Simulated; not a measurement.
# HfC: how the settings move a single-point run

How sensitive is a single-point run of HfC to its settings? A reference run comes first, then one run with altered input.

Method: reference: DFT, PBEsol, PAW with the program's default frozen-core files, scalar-relativistic.

**Experimental background.**

Hafnium carbide has the rock-salt structure ($Fm\bar{3}m$), with carbon in the octahedral holes of a face-centred cubic hafnium lattice and strong Hf–C bonds of mixed covalent, ionic and metallic character. The phase tolerates many carbon vacancies and its properties shift with carbon content, so the compiled values below are not fine tests of a calculation on stoichiometric HfC.

Reference works give the cubic cell edge as $4.638$ Å [7] and $4.64$ Å [9]; a third prints $4.641$ under the unit kX [8], though the number fits ångströms. At room temperature, zero-point motion and thermal expansion together enlarge the cell by roughly 0.1–0.2% over a static lattice, which is more than these values differ among themselves. The compiled X-ray density is $12.67$ g/cm³ [12], and a handbook gives $12.7$ g/cm³ [11]. An older handbook figure of $12.2$ g/cm³ [10] is too low for the ideal crystal with this cell.

The stiffness of the Hf–C network shows in the elastic modulus, measured by nanoindentation on a hot-pressed polycrystal at room temperature as $428 \pm 32$ GPa [1]. Compiled moduli are $433$ GPa [3] and $464$ GPa [2], the latter for hard-coating material, with a Poisson ratio of $0.18$ [2]. The first lies within the measured uncertainty and the second just above it.

Compiled mean linear expansion coefficients are $6.59 \times 10^{-6}$ K⁻¹ over 0–1200 °C [13] and $6.6 \times 10^{-6}$ K⁻¹ over 20–1500 °C [14]. An older value of $5.60 \times 10^{-6}$ K⁻¹ over 20–1000 °C [9] is low beside later measurements.

For the enthalpy of formation from the elements, compilations give $-230.1$ kJ/mol [4], $-251.04$ kJ/mol at 298 K [6] and $-60.1$ kcal/mol at 298.15 K [5]. The last two nearly coincide once converted, but both may be too negative.

In X-ray photoemission from an oxygen-deficient hafnium oxide film annealed in vacuum, a C 1s component at $282$ eV is attributed to Hf–C bonds, supported by new Hf 4f doublets [15]. It belongs to a carbide surface layer, not to bulk HfC.

Sources

[1] "High-entropy high-hardness metal carbides discovered by entropy descriptors" (2018, arXiv:1811.07730)
[2] a printed reference work, on hard coating materials and their mechanical thermal properties
[3] a printed reference work, on properties of hard compounds for cemented carbide tools
[4] a printed reference work, on thermochemical data of elements and inorganic compounds
[5] a printed reference work, on standard thermochemical properties of inorganic compounds
[6] a printed reference work, on heats of formation of ceramic compounds
[7] a printed reference work, on crystal data of ultrahigh-temperature ceramics and nitrides
[8] a printed reference work, on carbide, nitride and boride phases in superalloys
[9] a printed reference work, on properties of boride, silicide and carbide ceramics
[10] a printed reference work, on composition and properties of non-oxide ceramics
[11] a printed reference work, on thermal and electrical properties of inorganic compounds
[12] a printed reference work, on densities of metal borides and carbides
[13] a printed reference work, on physical properties of refractory transition metal compounds
[14] a printed reference work, on ultra-high temperature boride and carbide ceramics properties
[15] "Hafnium carbide formation in oxygen deficient hafnium oxide thin films" (2016, arXiv:1606.08227)

This is context; the session makes no direct comparison.

## 1. The system as given

The structure is cubic, space group Fm-3m (No. 225). Conventional cell: a = 4.607 Å, b = 4.607 Å, c = 4.607 Å, α = 90.00°, β = 90.00°, γ = 90.00°. Around Hf (site symmetry m-3m) lie 6 C at 2.30 Å. C (site symmetry m-3m) is surrounded by 6 Hf at 2.30 Å.

Structure file:

```cif
data_structure
_symmetry_space_group_name_H-M 'P 1'
_symmetry_Int_Tables_number 1
_cell_length_a 3.2577
_cell_length_b 3.2577
_cell_length_c 3.2577
_cell_angle_alpha 60.000
_cell_angle_beta 60.000
_cell_angle_gamma 60.000
_cell_volume 24.45
loop_
_atom_site_label
_atom_site_type_symbol
_atom_site_fract_x
_atom_site_fract_y
_atom_site_fract_z
_atom_site_occupancy
Hf1 Hf 0.50000 0.50000 0.50000 1
C1 C 0.00000 0.00000 0.00000 1
```

## 2. The reference run

input.yaml

```yaml
crystal:
  lattice:
    - [0.0, 2.3035719786, 2.3035719786]
    - [2.3035719786, 0.0, 2.3035719786]
    - [2.3035719786, 2.3035719786, 0.0]
  atoms:
    - { symbol: Hf, position: [0.5, 0.5, 0.5] }
    - { symbol: C, position: [0.0, 0.0, 0.0] }
kpoints:
  mp_grid: { grid: [15, 15, 15] }
scf:
  occupations: { method: fermi_dirac, width: 0.05 }
hamiltonian:
  xc: pbesol
  pseudopotentials: { kind: paw }
output:
  forces: true
  stress: true
  eigenvalues: true
  populations: true
  write_density: true
  write_potential: true
  elf: true
  volumetric_format: npy
```

Launch:

```
$ dft run input.yaml --threads 1 --pin off --max-ram 2048MiB --backend cpu --events-out ev --progress --plain --runs-dir out
```

The main lines of its log:

```text
[...]
Basis set: ecut = 420 eV, 531 PW (Γ), exchange–correlation on 48×48×48 points (8 copies of the dense FFT grid, shifted against one another)
[...]
k-points: 120 of 3375
[...]
SCF iter   1: F=—  HF=-15846.713707 eV  |F-HF|=—  |Δ(HF+E_count)|=         —  Δρ=9.46e-3  dr2=2.73e-2  ethr=1.77e-3  ⟨swp⟩=5.2  Hψ=9480  notcnv=0
preconditioner: auto → Kerker (q_TF=auto, 2.823 Å⁻¹)  [metal: Δε(μ)=0.009 eV  Ē_g=18.175 eV  σ=0.050 eV  W_gap=0.04  n_scr=14 (ndim 8)  ℏωp=39.7 eV  f_vac=0.000  D(μ)=0.40/eV (n_scr^D=0)]
SCF iter   2: F=—  HF=-15846.707308 eV  |F-HF|=—  |Δ(HF+E_count)|=   6.40e-3  Δρ=3.03e-3  dr2=2.65e-3  ethr=9.09e-5  ⟨swp⟩=1.9  Hψ=3556  notcnv=0
[...]
SCF iter   6: F=—  HF=-15846.706719 eV  |F-HF|=—  |Δ(HF+E_count)|=   5.49e-7  Δρ=4.40e-5  dr2=3.11e-7  ethr=1.72e-8  ⟨swp⟩=2.4  Hψ=4028  notcnv=0
SCF iter   7: F=-15846.706719 eV  HF=-15846.706719 eV  |F-HF|=3.57e-9  |Δ(HF+E_count)|=   1.91e-7  Δρ=7.77e-6  dr2=1.36e-8  ethr=3.33e-10  ⟨swp⟩=10.5  Hψ=18838  notcnv=0
[...]
SCF converged after 7 iterations
Free energy (F): -15846.706719 eV
[...]
E sigma→0 (E₀):  -15846.705181 eV
[...]
Fermi energy:    20.567787 eV
[...]
  P = ⅓ Tr σ = -0.0386 GPa (-0.386 kbar)
[...]
```

Wall time 5.6 s (1 thread of Intel Xeon Platinum 8259CL at 2.50GHz (Skylake/Cascade Lake), shared host); peak memory 0.42 GiB.

## 3. Changing settings: eigensolver.kind davidson, accuracy high

Edit input.yaml of step 2 so:

```diff
@@ -12,2 +12,3 @@
   occupations: { method: fermi_dirac, width: 0.05 }
+  eigensolver: { kind: davidson }
 hamiltonian:
@@ -24 +25,2 @@
   volumetric_format: npy
+accuracy: high
```

Launch:

```
$ dft run input.yaml --threads 1 --pin off --max-ram 2048MiB --backend cpu --events-out ev --progress --plain --runs-dir out
```

Standard output, cut to the lines that bear on the results:

```text
[...]
Pseudopotentials: kind: paw
Pseudopotential: Hf, paw, valence charge 26, recommended cutoff 420 eV (normal)
Pseudopotential: C, paw, valence charge 4, recommended cutoff 420 eV (normal)
Functional definition: PBEsol
[...]
Crystal: 2 atoms, lattice volume = 24.448 Å³
Basis set: ecut = 420 eV, 531 PW (Γ), exchange–correlation on 50×50×50 points (8 copies of the dense FFT grid, shifted against one another)
Bands: 19, of which v1, the nominal top of the filled ones, is band 15 counted from 1 (14 counted from 0)
Symmetry: 48 space group operations
Space group: Fm-3m (ITA 225), of the structure as read, at distance tolerance 2.9e-5 Å
k-points: 120 of 3375
[...]
SCF iter   1: F=—  HF=-15846.713053 eV  |F-HF|=—  |Δ(HF+E_count)|=         —  Δρ=9.50e-3  dr2=2.75e-2  ethr=1.77e-3  ⟨swp⟩=5.2  Hψ=8528  notcnv=0
[...]
SCF iter  10: F=-15846.706719 eV  HF=-15846.706719 eV  |F-HF|=1.82e-12  |Δ(HF+E_count)|=  2.00e-11  Δρ=5.84e-8  dr2=1.08e-12  ethr=1.00e-12  ⟨swp⟩=2.0  Hψ=4093  notcnv=0
[...]
SCF converged after 10 iterations
Free energy (F): -15846.706719 eV
[...]
E sigma→0 (E₀):  -15846.705182 eV
Entropy (-TS):   -0.003075 eV (-1.537 meV/atom)
Fermi energy:    20.567740 eV
[...]
--- Forces (eV/Å), atoms counted from 1 ---
  atom   1  Hf     0.00000000     0.00000000    -0.00000000
  atom   2  C     -0.00000000     0.00000000    -0.00000000
[...]
--- Stress (GPa, compression-positive) ---
       -0.038628       0.000000       0.000000
        0.000000      -0.038628       0.000000
       -0.000000      -0.000000      -0.038628
  P = ⅓ Tr σ = -0.0386 GPa (-0.386 kbar)
--- Band table (eV; the first three rows and the last of 120) ---
  k-point 0: bands = ["-40.3691", "-8.8217", "-8.8217", "-8.8217", "8.1401", "9.6629", "9.6685", "9.6685", "9.6685", "9.7607", "9.7607", "9.7607", "21.6791", "21.6791", "21.6791", "21.9058", "21.9058", "21.9058", "24.0004"]
[...]
--- Löwdin populations: 2 sites ---
  site symbol       q [e]
     0     Hf     25.2887
     1      C      4.6729
  spilling = 0.001281 (of n_electrons = 30.000000)
```

Run time: 6.7 s. Hardware: 1 thread of Intel Xeon Platinum 8259CL at 2.50GHz (Skylake/Cascade Lake), shared host; peak memory 0.4 GiB.

The changed input (solver and accuracy level) leaves the energy the same to the digits printed.

## 4. All runs together

| run | ending | energy change | pressure (GPa) | gap (eV) | force (eV/Å) | cycles | time |
| --- | --- | --- | --- | --- | --- | --- | --- |
| reference | converged | 0 | 0.0 | 0.00 | 0.00 | 7 | 5.6 s |
| 1: eigensolver.kind davidson, accuracy high | converged | 0.0 meV/atom | 0.0 | 0.00 | 0.00 | 10 | 6.7 s |

Residual by cycle in the longest SCF loop of each run; runs are numbered as in the table. The quantity is the density residual dr2, in eV.

| cycle | reference | run 1 |
| --- | --- | --- |
| 1 | 0.0273 | 0.0275 |
| 2 | 0.00265 | 0.00272 |
| 3 | 3.9e-5 | 4.6e-5 |
| 4 | 2.4e-5 | 2.0e-5 |
| 5 | 5.1e-6 | 2.1e-6 |
| 6 | 3.1e-7 | 1.1e-7 |
| 7 | 1.4e-8 | 7.6e-9 |
| 8 | - | 1.9e-10 |
| 9 | - | 2.9e-11 |
| 10 | - | 1.1e-12 |

**Reading.** The changed input (solver and accuracy level) leaves the energy the same to the digits printed.
